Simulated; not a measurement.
# Pt: relaxation and set-up runs, part 4 of 4

The task: find the equilibrium structure of Pt, then run the references that a scan would need.

DFT PBE, scalar-relativistic, plane waves, PAW. Earlier steps stand in the parts before.

## 9. The clean substrate in the cell of the map

The COD entry's cell or inner coordinates are ideal or old and differ from later refinements, so a difference from it is no clean test against experiment.

Contents of input.yaml:

```yaml
crystal:
  lattice:
    - [2.8071640675, 0.0, 0.0]
    - [0.0, 2.8071640675, 0.0]
    - [0.0, 0.0, 19.3513901305]
  atoms:
    - { symbol: Pt, position: [0.5, 0.5, 0.2067034964] }
    - { symbol: Pt, position: [0.0, 0.0, 0.3062505503] }
    - { symbol: Pt, position: [0.5, 0.5, 0.4057274479] }
basis:
  ecutwfc: 420
kpoints:
  mp_grid: { grid: [9, 9, 1] }
hamiltonian:
  xc: pbe
  pseudopotentials: { kind: paw, paw: { folder: soft_1 } }
scf:
  occupations: { method: gaussian, width: 0.1 }
output:
  forces: true
  eigenvalues: true
efield:
  axis: 3
  dipole_correction: true
  ramp_width: 0.04
```

The run is started by

```console
> dft run input.yaml --threads 1 --pin off --max-ram 3072MiB --backend cpu --events-out ev --progress --plain --runs-dir out
```

Output:

```text
Warning: RAYON_NUM_THREADS=1 ignored (pool sized by the plan → 1); use --threads N
Engine: dft, aarch64-unknown-linux-gnu
Pseudopotentials: kind: paw
Pseudopotential: Pt, paw, valence charge 18, recommended cutoff 420 eV (normal), <dir>
Functional definition: PBE
  parameter kappa = 0.804
  parameter beta = 0.06672455060314922
  exchange = pbe_x(kappa = kappa, mu = beta*pi^2/3)
  correlation = pbe_c(beta = beta)
Crystal: 3 atoms, lattice volume = 152.492 Å³
Basis set: ecut = 420 eV, 2997 PW (Γ), exchange–correlation on 40×40×270 points (8 copies of the dense FFT grid, shifted against one another)
Bands: 33, of which v1, the nominal top of the filled ones, is band 27 counted from 1 (26 counted from 0)
Symmetry: 8 space group operations
Space group: P4mm (ITA 99), of the structure as read, at distance tolerance 5.3e-5 Å
k-points: 15 of 81
Non-local potential: Pt, projectors of the file, l = 0: 3, l = 1: 2, l = 2: 2, l = 3: 1
PAW form: soft (Blöchl's): semilocal exchange-correlation on the pseudo side does not see the compensation charge
PAW one-centre angular grid: Pt, 590 points (default); XC on 64 Gauss nodes
Initial density: superposition of atomic densities (neutral atoms: chi_scale 0, normalization atom)
Initial wavefunctions: pseudopotential atomic-orbital guess
Functional: x = pbe(κ = 0.804, μ = 0.2195149727645171), c = pbe(β = 0.06672455060314922)
SCF iter   1: F=—  HF=-37573.369575 eV  |F-HF|=—  |Δ(HF+E_count)|=         —  Δρ=4.99e-2  dr2=4.14e0  ethr=3.10e-3  p=-0.000 e·Å  D=-3.07e-6 V/Å  ΔV_dip=0.00 eV  dr2_dipole=6.48e-6  V_vac-E_F(+/−)=4.78/4.78 eV  ⟨swp⟩=7.7  Hψ=2193  notcnv=0
efield: sawtooth ramp at fractional position 0.7862 (placed from the atoms, in the widest stretch of the axis that holds none; the zero of the levels goes with the place), width 0.0400; the density the first Hamiltonian is built on has a dipole p = -0.000 e·Å; the dipole correction subtracts the counter field D = -3.07e-6 V/Å, which shifts the + side's vacuum level by +0.00 eV against the − side's; the planar-averaged density in the ramp window peaks in size at 7.6e-6 e/Å³
preconditioner: auto → LDOS  [metal: Δε(μ)=0.043 eV  Ē_g=6.962 eV  σ=0.100 eV  W_gap=0.24  n_scr=26 (ndim 8)  ℏωp=16.5 eV  f_vac=0.619  D(μ)=3.55/eV (n_scr^D=12)  β→1.0]
SCF iter   2: F=—  HF=-37573.393708 eV  |F-HF|=—  |Δ(HF+E_count)|=   2.41e-2  Δρ=4.42e-2  dr2=3.19e0  ethr=3.10e-3  p=-0.000 e·Å  D=-4.65e-4 V/Å  ΔV_dip=0.01 eV  dr2_dipole=2.64e-7  V_vac-E_F(+/−)=5.67/5.66 eV  ⟨swp⟩=2.9  Hψ=1356  notcnv=0  defer=9
SCF iter   3: F=—  HF=-37572.371967 eV  |F-HF|=—  |Δ(HF+E_count)|=    1.02e0  Δρ=7.41e-3  dr2=1.12e-1  ethr=3.10e-3  p=0.000 e·Å  D=9.69e-5 V/Å  ΔV_dip=-0.00 eV  dr2_dipole=1.13e-6  V_vac-E_F(+/−)=5.77/5.77 eV  ⟨swp⟩=2.3  Hψ=1058  notcnv=0  defer=10
SCF iter   4: F=—  HF=-37572.348586 eV  |F-HF|=—  |Δ(HF+E_count)|=   2.34e-2  Δρ=2.69e-3  dr2=5.25e-2  ethr=2.07e-4  p=0.000 e·Å  D=7.68e-5 V/Å  ΔV_dip=-0.00 eV  dr2_dipole=1.34e-6  V_vac-E_F(+/−)=5.64/5.64 eV  ⟨swp⟩=3.4  Hψ=1085  notcnv=0  defer=9
SCF iter   5: F=—  HF=-37572.345564 eV  |F-HF|=—  |Δ(HF+E_count)|=   3.02e-3  Δρ=1.65e-3  dr2=1.60e-2  ethr=9.72e-5  p=-0.000 e·Å  D=-3.26e-5 V/Å  ΔV_dip=0.00 eV  dr2_dipole=7.95e-8  V_vac-E_F(+/−)=5.70/5.70 eV  ⟨swp⟩=1.0  Hψ=486  notcnv=0  defer=9
SCF iter   6: F=—  HF=-37572.344652 eV  |F-HF|=—  |Δ(HF+E_count)|=   9.12e-4  Δρ=4.49e-4  dr2=4.34e-4  ethr=2.95e-5  p=0.000 e·Å  D=8.13e-5 V/Å  ΔV_dip=-0.00 eV  dr2_dipole=1.55e-6  V_vac-E_F(+/−)=5.73/5.73 eV  ⟨swp⟩=1.9  Hψ=544  notcnv=0  defer=9
SCF iter   7: F=—  HF=-37572.344745 eV  |F-HF|=—  |Δ(HF+E_count)|=   9.32e-5  Δρ=1.39e-4  dr2=6.42e-5  ethr=8.04e-7  p=-0.000 e·Å  D=-1.09e-5 V/Å  ΔV_dip=0.00 eV  dr2_dipole=1.62e-7  V_vac-E_F(+/−)=5.73/5.73 eV  ⟨swp⟩=2.3  Hψ=747  notcnv=0  defer=9
SCF iter   8: F=—  HF=-37572.344764 eV  |F-HF|=—  |Δ(HF+E_count)|=   1.87e-5  Δρ=3.53e-5  dr2=4.82e-6  ethr=1.19e-7  p=-0.000 e·Å  D=-2.09e-5 V/Å  ΔV_dip=0.00 eV  dr2_dipole=4.01e-9  V_vac-E_F(+/−)=5.72/5.72 eV  ⟨swp⟩=2.3  Hψ=761  notcnv=0  defer=9
SCF iter   9: F=—  HF=-37572.344764 eV  |F-HF|=—  |Δ(HF+E_count)|=   6.50e-7  Δρ=1.42e-5  dr2=9.54e-7  ethr=8.92e-9  p=0.000 e·Å  D=9.40e-6 V/Å  ΔV_dip=-0.00 eV  dr2_dipole=4.77e-9  V_vac-E_F(+/−)=5.73/5.73 eV  ⟨swp⟩=2.4  Hψ=784  notcnv=0  defer=9
SCF iter  10: F=-37572.344765 eV  HF=-37572.344765 eV  |F-HF|=2.36e-8  |Δ(HF+E_count)|=   2.87e-7  Δρ=3.73e-6  dr2=2.04e-8  ethr=1.85e-10  p=-0.000 e·Å  D=-2.58e-6 V/Å  ΔV_dip=0.00 eV  dr2_dipole=3.56e-10  V_vac-E_F(+/−)=5.73/5.73 eV  ⟨swp⟩=10.9  Hψ=2676  notcnv=0
SCF 1 converged in 10 iterations: F = -37572.344765 eV  dr2 = 2.04e-8
SCF converged after 10 iterations
Free energy (F): -37572.344765 eV
Harris-Foulkes:  -37572.344765 eV  (|F-HF|=2.36e-8)
Internal energy: -37572.316945 eV  (E = F + TS)
E sigma→0 (E₀):  -37572.330855 eV
Entropy (-TS):   -0.027820 eV (-9.273 meV/atom)
Fermi energy:    2.864065 eV
Dipole field:    D = 0.000026 V/Å  (p = 0.000022 e·Å, saw-weighted, corrected)
Work function:   Φ+ = 5.7253 eV   Φ− = 5.7258 eV
Levels:          The Fermi level and band energies are counted from a zero that moves with the ramp; work functions are not
--- Per-component energies (eV) ---
  E_band       = -1463.123194
  E_kinetic    = 1786.250048
  E_local      = -59019.793346  (includes V_loc(G=0)·N_el)
  E_nonlocal   = 611.896065
  E_hartree    = 28460.062095
  E_xc         = -693.235627
  E_vxc        = -808.861856  (∫ρ·V_xc dr)
  E_paw        = -28451.545948  (= ΣΔE_a)
  E_vpaw       = -952.736586  (= ΣTr[D̂ρ^β])
  E_aug_tail   = 0.003500  (compensation charges beyond the density's cutoff)
  E_efield     = 0.000000  (sawtooth field / dipole correction)
  E_vefield    = -0.000000  (∫n·V_field dr)
  E_ewald      = 19734.046270
  E_smearing   = -0.027820  (= −TS)
  E_closure    = -0.000000  (closes the sum)
  Σ components = -37572.344765   (vs F -37572.344765, Δ=0.00e0)
--- Forces (eV/Å), atoms counted from 1 ---
  atom   1  Pt     0.00000000     0.00000000     0.04450346
  atom   2  Pt     0.00000000     0.00000000    -0.00903952
  atom   3  Pt    -0.00000000     0.00000000    -0.03543480
  max |Σ_I F_I| component: 2.91e-5 eV/Å
--- Band table (eV; the first three rows and the last of 15) ---
  k-point 0: bands = ["-95.6837", "-95.0122", "-95.0103", "-49.9460", "-49.6874", "-49.6874", "-49.1236", "-49.1236", "-49.1149", "-49.1149", "-49.0294", "-48.9986", "-5.9492", "-3.4387", "-3.3064", "-3.0154", "-1.6986", "-0.7702", "-0.1918", "-0.1918", "0.7046", "1.2569", "1.5837", "1.6173", "1.6173", "2.5443", "2.7287", "2.9986", "3.0438", "3.0438", "5.0230", "8.3158", "8.8331"]
  k-point 1: bands = ["-95.6826", "-95.0112", "-95.0092", "-49.9433", "-49.7155", "-49.6844", "-49.1468", "-49.1419", "-49.1215", "-49.1138", "-49.0232", "-48.9992", "-5.6547", "-3.2220", "-3.1072", "-2.7979", "-1.5691", "-0.6262", "-0.3636", "-0.1563", "0.8580", "0.9762", "1.0737", "1.4003", "1.9208", "2.2652", "2.3802", "2.8475", "3.1481", "3.3988", "5.9565", "8.5445", "9.1166"]
  k-point 2: bands = ["-95.6798", "-95.0085", "-95.0065", "-49.9374", "-49.7851", "-49.6768", "-49.2098", "-49.2032", "-49.1164", "-49.1111", "-49.0096", "-49.0012", "-4.8881", "-2.9953", "-2.7892", "-2.0491", "-0.9146", "-0.4589", "-0.2787", "-0.1031", "0.4350", "0.4842", "0.6391", "1.5931", "1.7873", "1.8797", "2.0418", "2.7411", "3.1446", "4.4743", "7.4651", "9.2084", "9.9451"]
  k-point 14: bands = ["-95.6656", "-94.9945", "-94.9926", "-49.8870", "-49.8869", "-49.8822", "-49.3136", "-49.3118", "-49.2971", "-49.2954", "-48.9895", "-48.9875", "-3.2008", "-2.8067", "-2.6992", "-2.6953", "-1.6775", "-0.5874", "-0.5440", "1.5930", "2.1192", "2.1307", "2.2441", "2.6733", "2.9244", "3.3838", "3.5697", "5.6141", "7.1911", "8.5557", "10.1889", "10.6508", "11.8341"]
```

Wall time 8.1 s (1 thread of Arm Neoverse V1, shared host); peak memory 0.33 GiB.

Read from this run: work function 5.73 eV.

Plane-averaged electrostatic potential energy of an electron across the slab, counted from the Fermi level:

z (Å), V (eV) and a bar:
```
     0.00       5.72 ##############################
     0.29       5.72 ##############################
     0.57       5.72 ##############################
     0.86       5.72 ##############################
     1.15       5.70 ##############################
     1.43       5.68 ##############################
     1.72       5.62 ##############################
     2.01       5.48 ##############################
     2.29       5.18 #############################
     2.58       4.50 #############################
     2.87       2.96 ###########################
     3.15      -1.12 ######################
     3.44      -9.32 ############
     3.73     -16.32 ###
     4.01     -18.76 
     4.30     -16.12 ###
     4.59      -9.53 ###########
     4.87      -3.49 ###################
     5.16      -5.42 ################
     5.45     -12.70 #######
     5.73     -17.99 #
     6.02     -18.80 
     6.31     -14.96 #####
     6.59      -7.77 #############
     6.88      -3.07 ###################
     7.17      -7.04 ##############
     7.45     -14.21 ######
     7.74     -18.42 
     8.03     -17.72 #
     8.31     -12.09 ########
     8.60      -3.64 ###################
     8.89       2.04 #########################
     9.17       4.11 ############################
     9.46       5.01 #############################
     9.75       5.41 ##############################
    10.03       5.58 ##############################
    10.32       5.66 ##############################
    10.61       5.70 ##############################
    10.89       5.71 ##############################
    11.18       5.72 ##############################
    11.47       5.72 ##############################
    11.75       5.72 ##############################
    12.04       5.72 ##############################
    12.33       5.72 ##############################
    12.61       5.72 ##############################
    12.90       5.72 ##############################
    13.19       5.72 ##############################
    13.47       5.72 ##############################
    13.76       5.72 ##############################
```

## 10. Changed: ecutwfc 550 eV

input.yaml, as its differences from that of step 9:

```diff
@@ -10,3 +10,3 @@
 basis:
-  ecutwfc: 420
+  ecutwfc: "550 eV"
 kpoints:
```

The run is started by

```console
> dft run input.yaml --threads 1 --pin off --max-ram 3072MiB --backend cpu --events-out ev --progress --plain --runs-dir out
```

Output, shortened:

```text
Warning: RAYON_NUM_THREADS=1 ignored (pool sized by the plan → 1); use --threads N
[...]
Pseudopotentials: kind: paw
Pseudopotential: Pt, paw, valence charge 18, recommended cutoff 420 eV (normal), <dir>
Functional definition: PBE
[...]
Crystal: 3 atoms, lattice volume = 152.492 Å³
Basis set: ecut = 550 eV, 4459 PW (Γ), exchange–correlation on 48×48×300 points (8 copies of the dense FFT grid, shifted against one another)
[...]
Fermi energy:    2.863903 eV
Dipole field:    D = 0.000017 V/Å  (p = 0.000015 e·Å, saw-weighted, corrected)
Work function:   Φ+ = 5.7257 eV   Φ− = 5.7260 eV
Levels:          The Fermi level and band energies are counted from a zero that moves with the ramp; work functions are not
[...]
--- Forces (eV/Å), atoms counted from 1 ---
  atom   1  Pt     0.00000000     0.00000000     0.04676035
  atom   2  Pt    -0.00000000     0.00000000    -0.00903054
  atom   3  Pt     0.00000000     0.00000000    -0.03770954
[...]
--- Band table (eV; the first three rows and the last of 15) ---
[...]
```

It took 9.8 s on 1 thread of Arm Neoverse V1, shared host; peak memory 0.38 GiB.

```csv
run,ending,energy change,gap (eV),force (eV/Å),cycles,time
step 9,converged,0,0.00,0.04,10,8.1 s
variant,converged,-1.9 meV/atom,0.00,0.05,10,9.8 s
```

Changing the cutoff moves the energy by -1.9 meV/atom. More plane waves (550 against 420 eV) lower the energy, so the reference carries about that much basis error.

## 11. Results

What follows sums up all 4 parts. Changes of volume or cell count from the first structure of part 1.

| quantity | value |
| --- | --- |
| relaxed cell (conventional) | a = 3.970 Å, b = 3.970 Å, c = 3.970 Å, α = 90.00°, β = 90.00°, γ = 90.00° |
| space group (0.01 Å) | Fm-3m (No. 225) |
| volume | 15.64 Å³/atom |
| gap on the mesh | none (metal) |
| step 5, run with total_charge 6 (against step 4) | converged; not a sound result |
| step 8, run with xc_grid 1, ecutwfc left out (against step 7) | 0.0 meV/atom |
| step 10, run with ecutwfc 550 eV (against step 9) | -1.9 meV/atom |

**Reading.** The cell grew by 4.2 % in volume on relaxing. PBE usually gives cells somewhat too large. A measured lattice constant a of Pt is 3.9239 Å (300 K; a printed reference work, textbook); the calculated 3.970 Å misses it by +1.2 %. That is the cell relaxed with PBE, without thermal expansion or zero-point motion. The runs treat Pt without spin-orbit coupling.
